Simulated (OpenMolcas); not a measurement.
# CH2N2 (cyanamide): a chain of runs

Wanted: a single-point energy (HF/ANO-RCC-MB), then the energy (CASSCF(10,10)/ANO-RCC-VDZP), then the energy (CASPT2(10,10)/ANO-RCC-VDZP) of CH2N2 (cyanamide). 

The results are computed with OpenMolcas 26.06.

**What is known from experiment.**

The gas-phase rotational constants are averages over the 0⁺ and 0⁻ substates of the NH₂ inversion, in Watson's S reduction, with uncertainties of one standard deviation. For the main isotopolog, a refit of earlier rotational and far-infrared lines gives A = 308298.054 ± 0.066, B = 10121.20526 ± 0.00019 and C = 9866.29177 ± 0.00019 MHz, quoted in [1]. Millimetre and submillimetre spectra at room temperature, on samples of natural isotopic composition, give B = 9845.1117 and C = 9604.1886 MHz for H₂¹⁵NCN, and B = 9794.5453 and C = 9555.5977 MHz for H₂NC¹⁵N, all to better than 0.001 MHz [1]. For H₂N¹³CN, where the fit includes earlier lines, B = 10117.0787 ± 0.0009 and C = 9862.3493 ± 0.0011 MHz [1]. Substitution at carbon thus lowers B by only about 4 MHz, against 276 MHz at the amino nitrogen and 327 MHz at the nitrile nitrogen, as expected for a carbon atom close to the centre of mass. A is much less tightly fixed in the ¹⁵N species, at 307820 ± 24 MHz for H₂¹⁵NCN and 308329 ± 24 MHz for H₂NC¹⁵N [1]; the latter agrees with the main isotopolog within about 1.3 standard deviations.

The 0⁺ to 0⁻ tunneling splitting of the main isotopolog is 1486004.28 ± 0.18 MHz, or roughly 50 cm⁻¹, from the same refit [1]. Fits of the rotational spectra give 1460174 ± 120 MHz for H₂¹⁵NCN, 1486116 ± 120 MHz for H₂NC¹⁵N and 1486522 ± 66 MHz for H₂N¹³CN [1]. Among these three heavy-atom substitutions, only that at the amino nitrogen, which takes part directly in the inversion, changes the splitting by more than one per cent. A compiled inversion barrier of 2.03 kcal/mol, from microwave spectroscopy [5], is an old, model-dependent value; later work puts the barrier lower, near 1.4 kcal/mol.

The dipole component along a is 4.25 ± 0.02 D in the 0⁺ state, and that in 0⁻ is equal to it within the uncertainty; a c-type transition moment of 0.91 ± 0.02 D connects the two states (earlier measurements quoted in [1]). A compiled total dipole moment is 4.27 D, with a lower accuracy grade [4].

Compiled values put the first ionisation energy at 10.4 eV [2] and the proton affinity at 805.6 kJ/mol [3]. The zero-point energy of the added bond makes the proton affinity smaller than the bare electronic energy difference, by roughly 30 kJ/mol.

Sources

[1] "Laboratory spectroscopic study of the $^{15}$N isotopomers of cyanamide, H$_2$NCN, and a search for them toward IRAS 16293$-$2422 B" (2019, arXiv:1901.00421)
[2] a printed reference work, on gas-phase proton affinities and ionisation energies
[3] a printed reference work, on gas-phase proton affinities of small molecules
[4] a printed reference work, on gas-phase electric dipole moments of small molecules
[5] a printed reference work, on pyramidal nitrogen inversion barriers and tunneling splittings

The runs below aren't set against these values.

### 1 The molecule

CH2N2: 5 atoms, total charge 0, spin state singlet. SMILES: `N#CN`. The coordinates come from a GFN2-xTB relaxation.

Bond lengths: N1–C2 1.146 Å, C2–N3 1.320 Å, N3–H4 1.009 Å, N3–H5 1.009 Å. Angles: N1–C2–N3 176.9°, C2–N3–H4 116.5°, C2–N3–H5 116.5°, H4–N3–H5 115.4°.

### 2 The energy at HF/ANO-RCC-MB (DKH2) (run 1)

Contents of step1.inp:

```
&GATEWAY
 Coord
 5
 bohr
 N      0.85918288    -2.39853488     2.51550893
 C      0.39213707    -0.97810334     0.94905825
 N     -0.04968090     0.60091401    -0.93057673
 H     -1.69238203     0.36615333    -1.86852340
 H      0.49074298     2.40957088    -0.66548595
 Basis=ANO-RCC-MB
 Group=NoSym

&SEWARD

&SCF
 PrOrbitals=0
```

Command:

```console
export MOLCAS_MEM=1860
pymolcas step1.inp > step1.log
```

What it wrote:

```text
--- Start Module: gateway ---
[...]
--- Stop Module: gateway /rc=_RC_ALL_IS_WELL_ ---
--- Start Module: seward ---
[...]
      Basis functions           17
--- Stop Module: seward /rc=_RC_ALL_IS_WELL_ ---
[...]
--- Start Module: scf ---
[...]
       Convergence after  11 Iterations
[...]
::    Total SCF energy                               -147.7743249409
[...]
      Total spin, S                                     0.0000000000
[...]
      Total electronic charge=   22.000000
      Total            charge=   -0.000000
[...]
      Dipole Moment (debye):
      Origin of the operator (angstrom)=    0.1868   -0.4296    0.3907
                   X= -1.5495E+00               Y=  2.8806E+00               Z= -2.0813E+00           Total=  3.8770E+00
      Quadrupole Moment (debye*angstrom):
[...]
--- Stop Module: scf /rc=_RC_ALL_IS_WELL_ ---
[...]
```

It took 8.2 s on 1 thread of Intel Xeon at 2.50GHz (Skylake/Cascade Lake), shared host; peak memory 0.37 GiB.

### 3 The energy at CASSCF(10,10)/ANO-RCC-VDZP (DKH2) (run 2)

Contents of step2.input:

```
&GATEWAY
COORD
5
bohr
N      0.85918288    -2.39853488     2.51550893
C      0.39213707    -0.97810334     0.94905825
N     -0.04968090     0.60091401    -0.93057673
H     -1.69238203     0.36615333    -1.86852340
H      0.49074298     2.40957088    -0.66548595
BASIS=ANO-RCC-MB
GROUP=NoSym
&SEWARD
&RASSCF
FILEORB=$CurrDir/step1.ScfOrb
SPIN=1
NACTEL=10 0 0
INACTIVE=6
RAS2=10
ORBLISTING=Nothing
>>> COPY $Project.RunFile RUNFIL1
>>> COPY $Project.RasOrb INPORB
&GATEWAY
COORD
5
bohr
N      0.85918288    -2.39853488     2.51550893
C      0.39213707    -0.97810334     0.94905825
N     -0.04968090     0.60091401    -0.93057673
H     -1.69238203     0.36615333    -1.86852340
H      0.49074298     2.40957088    -0.66548595
BASIS=ANO-RCC-VDZP
GROUP=NoSym
&SEWARD
>>> COPY $Project.RunFile RUNFIL2
&EXPBAS
&RASSCF
FILEORB=$Project.ExpOrb
SPIN=1
NACTEL=10 0 0
INACTIVE=6
RAS2=10
ORBLISTING=Nothing
```

Command:

```console
export MOLCAS_MEM=1860
pymolcas step2.input > step2.log
```

What it wrote:

```text
[...]
      Basis functions           17
[...]
      Number of active orbitals                 10
[...]
      Spin quantum number                      0.0
[...]
      Active orbitals                           10
[...]
      Number of CSFs                         19404
[...]
      Number of root(s) required                 1
[...]
      Convergence after 16 iterations
[...]
      printout of CI-coefficients larger than  0.05 for root  1
      energy=    -147.929076
      conf/sym  1111111111     Coeff  Weight
             1  2222200000   0.95463 0.91131
            29  2222002000  -0.12384 0.01534
            43  222udud000   0.10997 0.01209
            64  22u2d0u0d0  -0.05204 0.00271
           102  2220220000  -0.12912 0.01667
           123  22ud2u00d0   0.05059 0.00256
[...]
      Natural orbitals and occupation numbers for root  1
      sym 1:   1.978909   1.983810   1.982232   1.932787   1.936143   0.066670   0.063215   0.019504   0.018133   0.018597
      ************************************************************************************************************************
      *                                                    Final results                                                     *
[...]
::    RASSCF root number  1 Total energy:   -147.92907622
[...]
      Basis functions           52
[...]
      Convergence after 19 iterations
[...]
      Natural orbitals and occupation numbers for root  1
      sym 1:   1.981344   1.982863   1.980843   1.943554   1.948976   0.056218   0.050620   0.019862   0.018321   0.017400
      ************************************************************************************************************************
      *                                                    Final results                                                     *
[...]
::    RASSCF root number  1 Total energy:   -148.19416862
[...]
```

Wall time 54 s (1 thread of Intel Xeon at 2.50GHz (Skylake/Cascade Lake), shared host); peak memory 0.39 GiB.

### 4 The energy at CASPT2(10,10)/ANO-RCC-VDZP (DKH2, ipea shift 0.25 Eh, pt2 variant SS) (run 3)

Contents of step3.inp:

```
>>> EXPORT MOLCAS_PRINT=2

&GATEWAY
  Coord
  5
  bohr
  N      0.85918288    -2.39853488     2.51550893
  C      0.39213707    -0.97810334     0.94905825
  N     -0.04968090     0.60091401    -0.93057673
  H     -1.69238203     0.36615333    -1.86852340
  H      0.49074298     2.40957088    -0.66548595
  Basis
  ANO-RCC-VDZP
  Group
  NoSym

&SEWARD

&RASSCF
  FileOrb
  $CurrDir/step2.RasOrb
  Spin
  1
  Nactel
  10 0 0
  Inactive
  6
  Ras2
  10
  OrbListing
  Nothing

&CASPT2
  Imaginary
  0.2
```

Command:

```console
export MOLCAS_MEM=1860
pymolcas step3.inp > step3.log
```

What it wrote:

```text
[...]
      Basis functions           52
[...]
--- Start Module: rasscf ---
[...]
      Number of active orbitals                 10
[...]
      Spin quantum number                      0.0
[...]
      Active orbitals                           10
[...]
      Number of CSFs                         19404
[...]
      Number of root(s) required                 1
[...]
      Convergence after  5 iterations
[...]
      printout of CI-coefficients larger than  0.05 for root  1
      energy=    -148.194169
      conf/sym  1111111111     Coeff  Weight
             1  2222200000   0.96028 0.92213
            29  2222002000  -0.10729 0.01151
            43  222udud000   0.09847 0.00970
            61  22u2d0ud00   0.05892 0.00347
           102  2220220000  -0.11834 0.01400
           120  22ud2u0d00  -0.06074 0.00369
[...]
      Natural orbitals and occupation numbers for root  1
      sym 1:   1.981343   1.982864   1.980842   1.943554   1.948977   0.056218   0.050619   0.019862   0.018320   0.017400
      ************************************************************************************************************************
      *                                                    Final results                                                     *
[...]
::    RASSCF root number  1 Total energy:   -148.19416862
[...]
      Total electronic charge=   22.000000
      Total            charge=   -0.000000
[...]
      Dipole Moment (debye):
      Origin of the operator (angstrom)=    0.1868   -0.4296    0.3907
                   X= -1.4955E+00               Y=  3.0753E+00               Z= -2.5104E+00           Total=  4.2422E+00
      Quadrupole Moment (debye*angstrom):
[...]
      E2 (Variational):          -0.3052213485
      Total energy:            -148.4993899724
[...]
      Reference weight:           0.91657
[...]
::    CASPT2 Root  1     Total energy:   -148.49938997
[...]
```

Wall time 44 s (1 thread of Intel Xeon at 2.50GHz (Skylake/Cascade Lake), shared host); peak memory 0.39 GiB.

### 5 What came out

```
                                                         quantity          value
                               run 1, HF/ANO-RCC-MB: total energy  -147.77432 Eh
                              run 1, HF/ANO-RCC-MB: dipole moment         3.88 D
                                run 1, HF/ANO-RCC-MB: HOMO energy      -12.07 eV
                                run 1, HF/ANO-RCC-MB: LUMO energy        6.46 eV
                              run 1, HF/ANO-RCC-MB: HOMO–LUMO gap       18.53 eV
                  run 2, CASSCF(10,10)/ANO-RCC-VDZP: total energy  -148.19417 Eh
run 2, CASSCF(10,10)/ANO-RCC-VDZP: dipole moment (CASSCF density)         4.24 D
                  run 3, CASPT2(10,10)/ANO-RCC-VDZP: total energy  -148.49939 Eh
run 3, CASPT2(10,10)/ANO-RCC-VDZP: dipole moment (CASSCF density)         4.24 D
```

Mulliken charges (run 1, HF/ANO-RCC-MB) run from -0.58 on N3 to +0.31 on H4.
